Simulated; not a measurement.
**NH3: energies up the ladder**

The task, for NH3: energies up the ladder.

Computed with an electronic-structure code (the levels named in each step, unless a step's input says otherwise).

## (1) The structure to begin with

Bond lengths: N1–H2 1.013 Å, N1–H3 1.013 Å, N1–H4 1.013 Å. Angles: H2–N1–H3 107.7°, H2–N1–H4 107.7°, H3–N1–H4 107.7°.

As a file:

```xyz
4

N     0.0006   -0.0012    0.0651
H    -0.5814   -0.7399   -0.3103
H    -0.3594    0.8796   -0.2811
H     0.9323   -0.1221   -0.3128
```

## (2) A rough first relaxation, PBE-D4/def2-SVP

Input file input.yaml:

```yaml
crystal:
  periodic: [false, false, false]
  atoms:
    - { symbol: "N", position_ang: [0.00065, -0.00124, 0.06507] }
    - { symbol: H, position_ang: [-0.58142, -0.73994, -0.31032] }
    - { symbol: H, position_ang: [-0.35944, 0.87955, -0.28114] }
    - { symbol: H, position_ang: [0.93225, -0.12214, -0.3128] }
basis:
  gaussian: { orbitals: def2-SVP }
hamiltonian:
  xc: pbe
  dispersion: d4
relax:
  f_tol: 0.03
  max_steps: 200
```

The run is started by

```console
> dft run input.yaml --threads 2 --pin off --max-ram 5120MiB --backend cpu --events-out ev --progress --plain --runs-dir out
```

The runs that follow: Relaxation, PBE0-D4/def2-TZVPP; Frequencies, PBE0-D4/def2-TZVPP; Single point, PBE-D4/def2-TZVPP; Single point, r2SCAN-D4/def2-TZVPP; Single point, B3LYP-D4/def2-TZVPP; Single point, wB97M-V/def2-TZVPP; Single point, B2PLYP/def2-TZVPP; Single point, LDA/def2-TZVPP; Single point, PBE0-D4/def2-SVP; Single point, PBE-D4/def2-SVP; Single point, CCSD(T)/def2-TZVPP; Single point, CCSD(T)/def2-QZVPP; The cation of multiplicity 2 at the same geometry, PBE0-D4/def2-TZVPP; The cation of multiplicity 2 at the same geometry, PBE-D4/def2-TZVPP; The cation of multiplicity 2 at the same geometry, r2SCAN-D4/def2-TZVPP; The cation of multiplicity 2 at the same geometry, B3LYP-D4/def2-TZVPP; The cation of multiplicity 2 at the same geometry, wB97M-V/def2-TZVPP; The cation of multiplicity 2 at the same geometry, B2PLYP/def2-TZVPP; The cation of multiplicity 2 at the same geometry, CCSD(T)/def2-TZVPP; The cation of multiplicity 2 at the same geometry, CCSD(T)/def2-QZVPP.

**Question.** What will these runs give? Wanted: N1–H2 at PBE0-D4/def2-TZVPP; N1–H3 at PBE0-D4/def2-TZVPP; frequencies at PBE0-D4/def2-TZVPP; vertical ionisation energy, CCSD(T)/CBS.

**Answer**, as computed:

```
                               quantity              value
            N1–H2 at PBE0-D4/def2-TZVPP            1.012 Å
            N1–H3 at PBE0-D4/def2-TZVPP            1.012 Å
      frequencies at PBE0-D4/def2-TZVPP  1038 to 3637 cm⁻¹
vertical ionisation energy, CCSD(T)/CBS          10.975 eV
```

**Reading.** The geometry at PBE0-D4/def2-TZVPP gives a rotational constant B of 9.9822 cm⁻¹ for the commonest isotopes; measured is 9.941 cm⁻¹ (a printed reference work, data compilation), a miss of +0.4 %. Ground-state constants hold zero-point motion. A measured dipole moment of H3N is 1.476 D (NIST CCCBDB Release 22 (SRD 101), experimental dipoles); the calculated 1.62 D misses it by +9.7 %. That is PBE0-D4/def2-TZVPP. No mode is imaginary, so the geometry is a minimum. For the vertical ionisation energy, B3LYP-D4/def2-TZVPP comes nearest to CCSD(T)/CBS (-0.03 eV) and r2SCAN-D4/def2-TZVPP is farthest (-0.27 eV). Against the measured ionisation energy of H3N, 10.07 eV (NIST CCCBDB values in ase.data.cccbdb_ip), the calculated 10.98 eV is off by +0.91 eV. 4 values of this kind are on record (10.07 to 14.92 eV); this one was drawn at random among those near the lowest. The calculated value is vertical, without zero-point energy; a measured adiabatic one lies lower.

**Sources of the measured values.**

From a printed reference work, data compilation, for the gas of H3N: rotational constant 9.941 cm⁻¹.

From NIST CCCBDB Release 22 (SRD 101), experimental dipoles, for the gas of H3N: dipole moment 1.476 D.

NIST CCCBDB values in ase.data.cccbdb_ip reports, for the gas of H3N: ionisation energy 10.07 eV (adiabatic).

Timing: 19 of the runs behind this (inputs of 4 atoms) needed 0.46 to 21 s of wall time each (median 1.4 s), on 2 threads of Intel Xeon at 2.5 GHz (Skylake/Cascade Lake). Of these: PBE0-D4/def2-SVP single point, 0.46 s; LDA/def2-TZVPP single point, 0.61 s; B3LYP-D4/def2-TZVPP single point, 0.85 s; r2SCAN-D4/def2-TZVPP single point, 1.4 s; wB97M-V/def2-TZVPP single point, 1.7 s; CCSD(T)/def2-QZVPP single point, 9.7 s. The times give a sense of scale, and aren't a controlled comparison. The hosts were shared, so the times are rough. The program was a development build.
